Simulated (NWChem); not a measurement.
**doublet C4H4O+ at 4 levels**

Aim: a comparison of 4 runs (UHF/STO-3G, UHF/3-21G, UB3LYP/6-31G*) of doublet C4H4O+. 

Program for the calculation: NWChem 7.3.0.

69 further runs of the same task are left out: 69 set aside as unsound or not needed.

**Experimental background.**

Furan is a planar aromatic ring of four carbon atoms and one oxygen, with C₂ᵥ symmetry. The atoms are numbered from oxygen, so that C2 and C5 are the α carbons and C3 and C4 the β carbons.

A compiled substitution structure from microwave spectroscopy has C–O bonds of 1.362 Å, C2–C3 bonds of 1.361 Å, a C3–C4 bond of 1.431 Å and a C–O–C angle of 106.6° [6]. Substitution lengths contain residual vibrational effects and can differ from equilibrium ones by a few thousandths of an ångström. The C3–C4 bond is clearly the longest in the ring, but the 0.001 Å between C–O and C2–C3 does not settle their order at equilibrium. The electric dipole moment is given in a reference work as 0.66 D [5].

The first ionisation energy is listed in reference works as 8.88 eV [2] and 8.883 eV [3], which are the same to within rounding. A compiled O 1s binding energy from X-ray photoelectron spectroscopy is 539.4 ± 0.2 eV [4].

At the carbon K-edge, the static X-ray absorption spectrum of un-pumped furan gas, taken in transmission with an attosecond high-harmonic source, has a double peak at about 285.6 and 286.5 eV [7]. The two peaks are assigned to C 1s → π* transitions of the two inequivalent kinds of carbon [7]. They are excitation energies, to be compared with core-excited states and not with C 1s ionisation energies. Their separation is about 0.9 eV.

Positrons bind to the molecule with an energy of 52 ± 5 meV, derived from the shift of the C–H stretch resonance in the energy-resolved annihilation spectrum of the gas [1].

Sources

[1] "Positron annihilation and binding in aromatic and other ring molecules" (2023, arXiv:2312.02779)
[2] a printed reference work, on atmospheric pressure photoionization in mass spectrometry
[3] a printed reference work, on ionisation energies and formation enthalpies of molecules
[4] a printed reference work, on core-level binding energies of small gas molecules
[5] a printed reference work, on electric dipole moments of carbon-containing molecules
[6] a printed reference work, on microwave structures of aromatic five-membered ring molecules
[7] "Non-Adiabatic Electronic and Vibrational Ring-Opening Dynamics resolved with Attosecond Core-Level Spectroscopy" (2022, arXiv:2209.04330)

This is context; the session makes no direct comparison.

## (1) The structure to begin with

The species is C4H4O+ (9 atoms), meant as a doublet with charge +1. As SMILES of the parent species, `c1ccoc1`. Geometry: relaxed at PBE0-D4/def2-TZVP. That shape belongs to the parent species and isn't relaxed for this state.

Bond lengths: C1–C2 1.427 Å, C2–C3 1.353 Å, C3–O4 1.351 Å, C1–C5 1.353 Å, O4–C5 1.351 Å, C1–H6 1.078 Å, C2–H7 1.078 Å, C3–H8 1.077 Å, C5–H9 1.077 Å. Some angles: C1–C2–C3 106.0°, C2–C1–C5 106.0°, C2–C3–O4 110.5°, C3–O4–C5 107.0°, C1–C5–O4 110.5°, C1–C2–H7 127.6°, C3–C2–H7 126.5°, C2–C1–H6 127.6°, C5–C1–H6 126.5°, C2–C3–H8 133.4°.

## (2) A single-point energy at UHF/STO-3G (run 1)

Input file run.py:

```python
from ase import Atoms
from ase.calculators.nwchem import NWChem

atoms = Atoms(['C', 'C', 'C', 'O', 'C', 'H', 'H', 'H', 'H'], positions=[
    [0.281100, 0.977400, -0.084000],
    [0.817600, -0.248800, -0.579600],
    [-0.000500, -1.224800, -0.122600],
    [-1.001000, -0.697400, 0.616400],
    [-0.817300, 0.641100, 0.630900],
    [0.663600, 1.973100, -0.240900],
    [1.694300, -0.382300, -1.192800],
    [-0.006600, -2.296600, -0.230700],
    [-1.542600, 1.212000, 1.186300],
])

calc = NWChem(
    label='c4h4o',
    theory='scf',
    memory='2200 mb',
    basis='STO-3G',
    basispar='spherical bse',
    charge=1,
    scf={'nopen': '1', 'uhf': None, 'thresh': '1e-08', 'maxiter': '80', 'print': 'low'},
    task='energy',
)
atoms.calc = calc

e = atoms.get_potential_energy()
print(f"E = {e:.6f} eV")
```

Run with:

```sh
$ export ASE_NWCHEM_COMMAND="nwchem PREFIX.nwi > PREFIX.nwo"
$ python run.py
```

What it wrote:

```text
E = -6136.675056 eV
```

The calculator wrote c4h4o.nwi:

```
title "c4h4o"

permanent_dir c4h4o

scratch_dir c4h4o

start c4h4o

geometry units angstrom nocenter noautosym noautoz
  C  2.8110000000000002e-01 9.7740000000000005e-01 -8.4000000000000005e-02
  C  8.1759999999999999e-01 -2.4879999999999999e-01 -5.7960000000000000e-01
  C  -5.0000000000000001e-04 -1.2248000000000001e+00 -1.2260000000000000e-01
  O  -1.0009999999999999e+00 -6.9740000000000002e-01 6.1639999999999995e-01
  C  -8.1730000000000003e-01 6.4110000000000000e-01 6.3090000000000002e-01
  H  6.6359999999999997e-01 1.9731000000000001e+00 -2.4090000000000000e-01
  H  1.6942999999999999e+00 -3.8229999999999997e-01 -1.1928000000000001e+00
  H  -6.6000000000000000e-03 -2.2966000000000002e+00 -2.3069999999999999e-01
  H  -1.5426000000000000e+00 1.2120000000000000e+00 1.1862999999999999e+00
end

charge 1

memory 2200 mb

basis spherical bse noprint
   * library STO-3G
end

scf
  nopen 1
  uhf
  thresh 1e-08
  maxiter 80
  print low
end

task scf energy
```

c4h4o.nwo:

```text
Northwest Computational Chemistry Package (NWChem) 7.3.0
             --------------------------------------------------------

           Job information
           ---------------

    nwchem branch   = 7.3.0
    use scalapack   = T
    input           = c4h4o.nwi
    prefix          = c4h4o.
    data base       = c4h4o/c4h4o.db
    status          = startup
    nproc           =        1

           Memory information
           ------------------

    heap     =     72089600 doubles =      550.0 Mbytes
    stack    =     72089597 doubles =      550.0 Mbytes
    global   =    144179200 doubles =     1100.0 Mbytes (distinct from heap & stack)
    total    =    288358397 doubles =     2200.0 Mbytes
    verify   = yes
    hardfail = no

           Directory information
           ---------------------

  0 permanent = c4h4o
  0 scratch   = c4h4o

                                NWChem Input Module
                                -------------------

                                       c4h4o
                                       -----

[... 25 lines left out ...]
            Nuclear Dipole moment (a.u.)
[... 50 lines left out ...]

                                 NWChem SCF Module
                                 -----------------

                                       c4h4o

  ao basis        = "ao basis"
  functions       =    29
  atoms           =     9
  alpha electrons =    18
  beta  electrons =    17
  charge          =   1.00
  wavefunction    = UHF
  input vectors   = atomic
  output vectors  = c4h4o/c4h4o.movecs
  use symmetry    = F
  symmetry adapt  = F

 Forming initial guess at       0.0s

 Starting SCF solution at       0.1s

  ga_iter_lsolve: convergence stagnant ... aborting solve

       Final UHF  results
       ------------------

         Total SCF energy =   -225.518650569827
      One electron energy =   -617.515629556521
      Two electron energy =    230.205323374003
 Nuclear repulsion energy =    161.791655612691

                       Sz =      0.5000
                 Sz(Sz+1) =      0.7500
                      S^2 =      0.8228

        Time for solution =      8.2s

 Task  times  cpu:        8.3s     wall:        8.3s
 Total times  cpu:        8.3s     wall:        8.3s
```

It took 9.3 s on 1 thread of Intel Xeon 6975P-C (Granite Rapids), shared host; peak memory 0.096 GiB.

## (3) A single-point energy at UHF/3-21G (run 2)

Input file nw.nw:

```
start nw
title "C4H4O hf"
memory total 2200 mb
charge 1

geometry noautosym nocenter noautoz
C     0.281100    0.977400   -0.084000
C     0.817600   -0.248800   -0.579600
C    -0.000500   -1.224800   -0.122600
O    -1.001000   -0.697400    0.616400
C    -0.817300    0.641100    0.630900
H     0.663600    1.973100   -0.240900
H     1.694300   -0.382300   -1.192800
H    -0.006600   -2.296600   -0.230700
H    -1.542600    1.212000    1.186300
end

basis spherical bse
* library 3-21G
end

scf
nopen 1
uhf
thresh 1e-08
maxiter 80
end

task scf energy
```

Run with:

```sh
$ nwchem nw.nw > nw.out
```

What it wrote:

```text
[...]
  functions       =    53
[...]
  wavefunction    = UHF
[...]
         Total SCF energy =   -227.057932991731
      One electron energy =   -618.627646667130
      Two electron energy =    229.778058062708
 Nuclear repulsion energy =    161.791655612691
                       Sz =      0.5000
                 Sz(Sz+1) =      0.7500
                      S^2 =      0.7956
[...]
```

Wall time 3.9 s (1 thread of Intel Xeon 6975P-C (Granite Rapids), shared host); peak memory 0.097 GiB.

## (4) The energy at UB3LYP/6-31G(d) (spherical functions) (run 3)

Input file run.nw:

```
start run
title "C4H4O"
memory stack 880 mb heap 220 mb global 1100 mb
charge 1

geometry units angstroms noautosym nocenter noautoz
  C     0.281100    0.977400   -0.084000
  C     0.817600   -0.248800   -0.579600
  C    -0.000500   -1.224800   -0.122600
  O    -1.001000   -0.697400    0.616400
  C    -0.817300    0.641100    0.630900
  H     0.663600    1.973100   -0.240900
  H     1.694300   -0.382300   -1.192800
  H    -0.006600   -2.296600   -0.230700
  H    -1.542600    1.212000    1.186300
end

basis "ao basis" spherical bse
  * library 6-31G*
end

dft
  xc b3lyp
  mult 2
  grid xfine
  convergence energy 1e-08
  iterations 100
  mulliken
end

task dft energy
```

Run with:

```sh
$ nwchem run.nw > run.out
```

What it wrote:

```text
[...]
          Wavefunction type:  spin polarized.
          No. of atoms     :     9
          No. of electrons :    35
[...]
          Charge           :     1
          Spin multiplicity:     2
[...]
          AO basis - number of functions:    78
[...]
              XC Information
              --------------
                         B3LYP Method XC Potential
                     Hartree-Fock (Exact) Exchange  0.200
                        Slater Exchange Functional  0.800 local
                    Becke 1988 Exchange Functional  0.720 non-local
              Lee-Yang-Parr Correlation Functional  0.810
                  VWN I RPA Correlation Functional  0.190 local
[...]
 d= 0,ls=0.0,diis     1   -229.5949335587 -3.91D+02  7.27D-03  2.51D-01     5.9
[...]
 d= 0,ls=0.0,diis    12   -229.6966129533 -2.09D-09  1.10D-07  1.75D-10    51.3
[...]
         Total DFT energy =     -229.696612953309
      One electron energy =     -621.638144959935
           Coulomb energy =      261.660432312969
    Exchange-Corr. energy =      -31.510555919033
 Nuclear repulsion energy =      161.791655612691
[...]
      Total Density - Mulliken Population Analysis
     ---------------------------------------------
    Atom       Charge   Shell Charges
 -----------   ------   -------------------------------------------------------
    1 C    6     6.12   2.00  0.71  2.08  0.53  0.76  0.04
    2 C    6     6.12   2.00  0.71  2.08  0.53  0.76  0.04
    3 C    6     5.78   2.00  0.73  1.97  0.46  0.55  0.07
    4 O    8     8.32   2.00  0.93  2.92  0.93  1.52  0.04
    5 C    6     5.78   2.00  0.73  1.97  0.46  0.55  0.07
    6 H    1     0.73   0.51  0.22
    7 H    1     0.73   0.51  0.22
    8 H    1     0.71   0.51  0.20
    9 H    1     0.71   0.51  0.20
[...]
      <S2> =      0.7594 (Exact =     0.7500)
[...]
```

It took 52 s on 1 thread of Intel Xeon 6975P-C (Granite Rapids), shared host; peak memory 0.13 GiB.

## (5) A single-point energy at UB3LYP/6-31G(d) (Cartesian functions) (run 4)

Input file c4h4o.nw:

```
start c4h4o
title "C4H4O B3LYP"
memory stack 880 mb heap 220 mb global 1100 mb
charge 1

geometry noautosym nocenter noautoz
C        0.281100       0.977400      -0.084000
C        0.817600      -0.248800      -0.579600
C       -0.000500      -1.224800      -0.122600
O       -1.001000      -0.697400       0.616400
C       -0.817300       0.641100       0.630900
H        0.663600       1.973100      -0.240900
H        1.694300      -0.382300      -1.192800
H       -0.006600      -2.296600      -0.230700
H       -1.542600       1.212000       1.186300
end

basis
* library 6-31G*
end

dft
xc b3lyp
mult 2
grid xfine
convergence energy 1e-08
iterations 100
mulliken
noprint "final vectors analysis"
end

task dft energy
```

Run with:

```sh
$ nwchem c4h4o.nw > c4h4o.out
```

What it wrote:

```text
[...]
          Wavefunction type:  spin polarized.
          No. of atoms     :     9
          No. of electrons :    35
[...]
          Charge           :     1
          Spin multiplicity:     2
[...]
          AO basis - number of functions:    83
[...]
              XC Information
              --------------
                         B3LYP Method XC Potential
                     Hartree-Fock (Exact) Exchange  0.200
                        Slater Exchange Functional  0.800 local
                    Becke 1988 Exchange Functional  0.720 non-local
              Lee-Yang-Parr Correlation Functional  0.810
                  VWN I RPA Correlation Functional  0.190 local
[...]
 d= 0,ls=0.0,diis     1   -229.5956951353 -3.91D+02  7.12D-03  3.10D-01     4.4
[...]
 d= 0,ls=0.0,diis    12   -229.7007173007 -2.54D-09  1.11D-07  1.90D-10    52.9
[...]
         Total DFT energy =     -229.700717300726
      One electron energy =     -621.604032295041
           Coulomb energy =      261.581722096748
    Exchange-Corr. energy =      -31.470062715124
 Nuclear repulsion energy =      161.791655612691
[...]
      Total Density - Mulliken Population Analysis
     ---------------------------------------------
    Atom       Charge   Shell Charges
 -----------   ------   -------------------------------------------------------
    1 C    6     6.12   1.99  0.72  2.08  0.55  0.76  0.01
    2 C    6     6.12   1.99  0.72  2.08  0.55  0.76  0.01
    3 C    6     5.77   1.99  0.75  1.97  0.47  0.54  0.04
    4 O    8     8.33   1.99  0.92  2.92  0.95  1.52  0.03
    5 C    6     5.77   1.99  0.75  1.97  0.47  0.54  0.04
    6 H    1     0.73   0.51  0.22
    7 H    1     0.73   0.51  0.22
    8 H    1     0.71   0.51  0.20
    9 H    1     0.71   0.51  0.20
[...]
      <S2> =      0.7594 (Exact =     0.7500)
[...]
```

Run time: 54 s. Hardware: 1 thread of Intel Xeon 6975P-C (Granite Rapids), shared host; peak memory 0.14 GiB.

## (6) All runs side by side

```tsv
run	level	iteration cap	module	energy (Eh)	⟨S²⟩	wall time
1	UHF/STO-3G	80	scf	-225.518651	0.823	9.3 s
2	UHF/3-21G	80	scf	-227.057933	0.796	3.9 s
3	UB3LYP/6-31G* (spherical functions)	100	dft	-229.696613	0.759	52 s
4	UB3LYP/6-31G* (Cartesian functions)	100	dft	-229.700717	0.759	54 s
```

## (7) Summary of results

| quantity | value |
| --- | --- |
| run 4: total energy | -229.70072 Eh |
| run 4: ⟨S²⟩ | 0.759 |

**Reading.** In run 1 the basis is minimal, so the values are rough. All runs together took 2 min, the longest 54 s.
